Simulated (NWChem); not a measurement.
# triplet BH at 5 levels

Wanted: a comparison of 5 runs (UHF/STO-3G, UHF/3-21G, UB3LYP/6-31G*, UCR-CCSD(T)/def2-TZVPPD) of triplet BH. 

The calculation is run with NWChem 7.3.0.

21 further runs of the same task are left out: 1 that didn't finish, 20 set aside as unsound or not needed.

**What is known from experiment.**

The sharpest test is rotational. For ¹¹BH in its ground state, X¹Σ⁺ (v=0), the J=1–0 transition lies at 708309.211 MHz with hyperfine structure removed, uncertain by 9 kHz [5]. It was measured by millimetre-wave spectroscopy with fluorescence detection, in a supersonic beam made by photodissociating diborane in argon [5]. The frequency is close to 2B₀, not B₀ itself.

The same work gives ground-state ¹¹B constants: a quadrupole coupling eq₀Q of −6.43 ± 0.05 MHz and a nuclear spin-rotation constant of 0.410 ± 0.005 MHz [5]. Both test a calculation to about 1%.

Constants for the excited A¹Π (v=0) state come from fitting six components to the optical R(0) line [5] and are much coarser. The ¹¹B quadrupole couplings are eq₀Q = 30 ± 6 MHz and eq₂Q = −27 ± 6 MHz [5], good only for a rough comparison, and the sign and size of eq₂Q depend on the convention used to define it. The nuclear spin–electron orbital constants are 108 ± 11 MHz for ¹¹B and 36 ± 5 MHz for ¹H [5].

Reference works give a bond length of 1.232 Å [4] or 1.233 Å [6], and a harmonic frequency ωₑ of 2366.9 cm⁻¹ [4]. The latter compares directly with a computed harmonic frequency, not with an observed fundamental.

The compiled thermochemistry is looser. The standard enthalpy of formation of the gas is given as 443 ± 8 kJ/mol [1]; an older figure is 449.61 kJ/mol at 298 K [2, 3], with 446.4 kJ/mol at 0 K [3]. The older 298 K figure falls within the uncertainty of the first, so these values cannot separate methods that differ by a few kJ/mol.

The compiled bond enthalpy at 298 K is 79 ± 1 kcal/mol [7], and the atomization energy is 79.1 kcal/mol [8]. Both are old and appear low, since later work gives about 82 kcal/mol.

Zero-point motion, absent from a static calculation, lowers the dissociation energy by roughly 3 kcal/mol and the rotational frequency by roughly 2%.

Sources

[1] a printed reference work, on thermochemical and electrochemical data tables
[2] a printed reference work, on thermochemical data of aluminium and boron compounds
[3] a printed reference work, on gas-phase heats of formation of small molecules
[4] a printed reference work, on ab initio calculations of small molecule properties
[5] "Vibrational branching ratios and hyperfine structure of $^{11}$BH and its suitability for laser cooling" (2014, arXiv:1404.6174)
[6] a printed reference work, on bond force constants and lengths of diatomic molecules
[7] a printed reference work, on ionic radii and diatomic bond strengths tables
[8] a printed reference work, on bond energies and atomization of binary compounds

This is context; the session makes no direct comparison.

## Step 1: The molecule

The species is BH (2 atoms), meant as a triplet with charge 0. As SMILES of the parent species, `[BH]`. The bond length is the one measured for the parent species. That shape belongs to the parent species and isn't relaxed for this state.

Bond lengths: B1–H2 1.232 Å.

## Step 2: The energy at UHF/STO-3G (run 1)

nw.xyz reads:

```xyz
2

B      0.000000     0.000000     0.000000
H      0.000000     0.000000     1.232400
```

run.py reads:

```python
from ase.io import read
from ase.calculators.nwchem import NWChem

mol = read('nw.xyz')

calc = NWChem(
    label='nw',
    theory='scf',
    memory='2200 mb',
    basis='STO-3G',
    basispar='spherical bse',
    scf={'nopen': '2', 'uhf': None, 'thresh': '1e-08', 'maxiter': '80', 'print': 'low'},
    task='energy',
)
mol.calc = calc

e = mol.get_potential_energy()
print(f"E = {e:.6f} eV")
```

On the command line:

```bash
export ASE_NWCHEM_COMMAND="nwchem PREFIX.nwi > PREFIX.nwo"
python run.py
```

The log of the run:

```text
E = -673.426174 eV
```

The calculator wrote nw.nwi:

```
title "nw"

permanent_dir nw

scratch_dir nw

start nw

geometry units angstrom nocenter noautosym noautoz
  B  0.0000000000000000e+00 0.0000000000000000e+00 0.0000000000000000e+00
  H  0.0000000000000000e+00 0.0000000000000000e+00 1.2323999999999999e+00
end

memory 2200 mb

basis spherical bse noprint
   * library STO-3G
end

scf
  nopen 2
  uhf
  thresh 1e-08
  maxiter 80
  print low
end

task scf energy
```

nw.nwo:

```text
Northwest Computational Chemistry Package (NWChem) 7.3.0
             --------------------------------------------------------

           Job information
           ---------------

    nwchem branch   = 7.3.0
    use scalapack   = T
    input           = nw.nwi
    prefix          = nw.
    data base       = nw/nw.db
    status          = startup
    nproc           =        1

           Memory information
           ------------------

    heap     =     72089596 doubles =      550.0 Mbytes
    stack    =     72089601 doubles =      550.0 Mbytes
    global   =    144179200 doubles =     1100.0 Mbytes (distinct from heap & stack)
    total    =    288358397 doubles =     2200.0 Mbytes
    verify   = yes
    hardfail = no

           Directory information
           ---------------------

  0 permanent = nw
  0 scratch   = nw

                                NWChem Input Module
                                -------------------

                                        nw
                                        --

[... 21 lines left out ...]
            Nuclear Dipole moment (a.u.)
[... 19 lines left out ...]
                         number of included internuclear distances:          1
 ==============================================================================

                                 NWChem SCF Module
                                 -----------------

                                        nw

  ao basis        = "ao basis"
  functions       =     6
  atoms           =     2
  alpha electrons =     4
  beta  electrons =     2
  charge          =   0.00
  wavefunction    = UHF
  input vectors   = atomic
  output vectors  = nw/nw.movecs
  use symmetry    = F
  symmetry adapt  = F

 Forming initial guess at       0.0s

 Starting SCF solution at       0.0s

       Final UHF  results
       ------------------

         Total SCF energy =    -24.747955618508
      One electron energy =    -37.514934012625
      Two electron energy =     10.620040512749
 Nuclear repulsion energy =      2.146937881368

                       Sz =      1.0000
                 Sz(Sz+1) =      2.0000
                      S^2 =      2.0004

        Time for solution =      0.0s

 Task  times  cpu:        0.0s     wall:        0.0s
 Total times  cpu:        0.1s     wall:        0.1s
```

Wall time 1.1 s (1 thread of Intel Xeon Platinum 8488C (Sapphire Rapids), shared host); peak memory 0.099 GiB.

## Step 3: A single-point energy at UHF/3-21G (run 2)

a.nw reads:

```
START a
memory 2200 mb

GEOMETRY units angstrom noautosym nocenter noautoz
B        0.000000       0.000000       0.000000
H        0.000000       0.000000       1.232400
END

BASIS spherical bse
B library 3-21G
H library 3-21G
END

SCF
triplet
uhf
thresh 1e-08
maxiter 80
noprint "final vectors analysis"
END

TASK scf energy
```

On the command line:

```bash
nwchem a.nw > a.out
```

The log of the run:

```text
[...]
  functions       =    11
[...]
  wavefunction    = UHF
[...]
         Total SCF energy =    -24.965473341752
      One electron energy =    -36.982059826341
      Two electron energy =      9.869648603220
 Nuclear repulsion energy =      2.146937881368
                       Sz =      1.0000
                 Sz(Sz+1) =      2.0000
                      S^2 =      2.0004
[...]
```

It took 0.64 s on 1 thread of Intel Xeon Platinum 8488C (Sapphire Rapids), shared host; peak memory 0.099 GiB.

Runs 3 to 4 aren't shown in full; the table further down has their settings and results.

## Step 4: The energy at UCR-CCSD(T)/def2-TZVPPD (run 5)

run.py reads:

```python
from ase import Atoms
from ase.calculators.nwchem import NWChem

system = Atoms(['B', 'H'], positions=[
    [0.000000, 0.000000, 0.000000],
    [0.000000, 0.000000, 1.232400],
])

calc = NWChem(
    label='input',
    theory='tce',
    memory='2200 mb',
    basis='def2-TZVPPD',
    basispar='spherical bse',
    scf={'nopen': '2', 'uhf': None, 'thresh': '1e-08', 'maxiter': '80'},
    tce={'scf': None, 'cr-ccsd(t)': None, 'freeze': 'core 1', 'maxiter': '60'},
    task='energy',
)
system.calc = calc

print("Total energy (eV):", round(system.get_potential_energy(), 6))
```

On the command line:

```bash
export ASE_NWCHEM_COMMAND="nwchem PREFIX.nwi > PREFIX.nwo"
python run.py
```

The log of the run:

```text
Total energy (eV): -685.240672
```

The calculator wrote input.nwi:

```
title "input"

permanent_dir input

scratch_dir input

start input

geometry units angstrom nocenter noautosym noautoz
  B  0.0000000000000000e+00 0.0000000000000000e+00 0.0000000000000000e+00
  H  0.0000000000000000e+00 0.0000000000000000e+00 1.2323999999999999e+00
end

memory 2200 mb

basis spherical bse noprint
   * library def2-TZVPPD
end

scf
  nopen 2
  uhf
  thresh 1e-08
  maxiter 80
end
tce
  scf
  cr-ccsd(t)
  freeze core 1
  maxiter 60
end

task tce energy
```

input.nwo:

```text
Northwest Computational Chemistry Package (NWChem) 7.3.0
             --------------------------------------------------------

           Job information
           ---------------

    nwchem branch   = 7.3.0
    use scalapack   = T
    input           = input.nwi
    prefix          = input.
    data base       = input/input.db
    status          = startup
    nproc           =        1

           Memory information
           ------------------

    heap     =     72089596 doubles =      550.0 Mbytes
    stack    =     72089601 doubles =      550.0 Mbytes
    global   =    144179200 doubles =     1100.0 Mbytes (distinct from heap & stack)
    total    =    288358397 doubles =     2200.0 Mbytes
    verify   = yes
    hardfail = no

           Directory information
           ---------------------

  0 permanent = input
  0 scratch   = input

                                NWChem Input Module
                                -------------------

                                       input
                                       -----

[... 21 lines left out ...]
            Nuclear Dipole moment (a.u.)
[... 57 lines left out ...]
 1-e energy   =     -37.010140
[... 7 lines left out ...]
         Quadratically convergent UHF
[... 15 lines left out ...]
       Final UHF  results
[... 3 lines left out ...]
      One electron energy =    -37.184504074754
[... 1 line left out ...]
 Nuclear repulsion energy =      2.146937881368
[... 26 lines left out ...]
          Final beta eigenvalues
[... 169 lines left out ...]
                     UHF Final Beta Molecular Orbital Analysis
[... 360 lines left out ...]
 CCSD total energy / hartree       =       -25.180765079707484
[... 1 line left out ...]
 Singles contributions

 Doubles contributions
 CR-CCSD(T)

 CR-CCSD[T]  correction energy / hartree =        -0.001398319493703
 CR-CCSD[T] correlation energy / hartree =        -0.066155268038800
 CR-CCSD[T] total energy / hartree       =       -25.182163399201187
 CR-CCSD(T)  correction energy / hartree =        -0.001365345137275
 CR-CCSD(T) correlation energy / hartree =        -0.066122293682372
 CR-CCSD(T) total energy / hartree       =       -25.182130424844761

 Task  times  cpu:        7.9s     wall:        7.9s
 Total times  cpu:        7.9s     wall:        7.9s
```

It took 9.3 s on 1 thread of Intel Xeon Platinum 8488C (Sapphire Rapids), shared host; peak memory 0.35 GiB.

## Step 5: The series

| run | level | iteration cap | module | energy (Eh) | ⟨S²⟩ | wall time |
| --- | --- | --- | --- | --- | --- | --- |
| 1 | UHF/STO-3G | 80 | scf | -24.747956 | 2.000 | 1.1 s |
| 2 | UHF/3-21G | 80 | scf | -24.965473 | 2.000 | 0.64 s |
| 3 | UB3LYP/6-31G* (spherical functions) | 100 | dft | -25.245904 | 2.001 | 1.8 s |
| 4 | UB3LYP/6-31G* (Cartesian functions) | 100 | dft | -25.246407 | 2.001 | 2.5 s |
| 5 | UCR-CCSD(T)/def2-TZVPPD | 80 | tce | -25.182130 | 2.003 | 9.3 s |

## Step 6: Outcome

| quantity | value |
| --- | --- |
| run 5: total energy | -25.18213 Eh |
| run 5: HOMO energy (Hartree–Fock orbitals) (highest over α and β) | -8.83 eV |
| run 5: LUMO energy (Hartree–Fock orbitals) (lowest over α and β) | 0.75 eV |
| run 5: correlation energy (1 core orbital frozen) | -66.1 mEh |
| run 5: ⟨S²⟩ of the reference determinant | 2.003 |

Over runs 2, 3, 4 the dipole moment (its size) runs from 0.02 D (UHF/3-21G) to 0.16 D (UB3LYP/6-31G*). The two ends differ in method and basis. In run 1 the basis is minimal, so the values are rough. All runs together took 15 s, the longest 9.3 s.
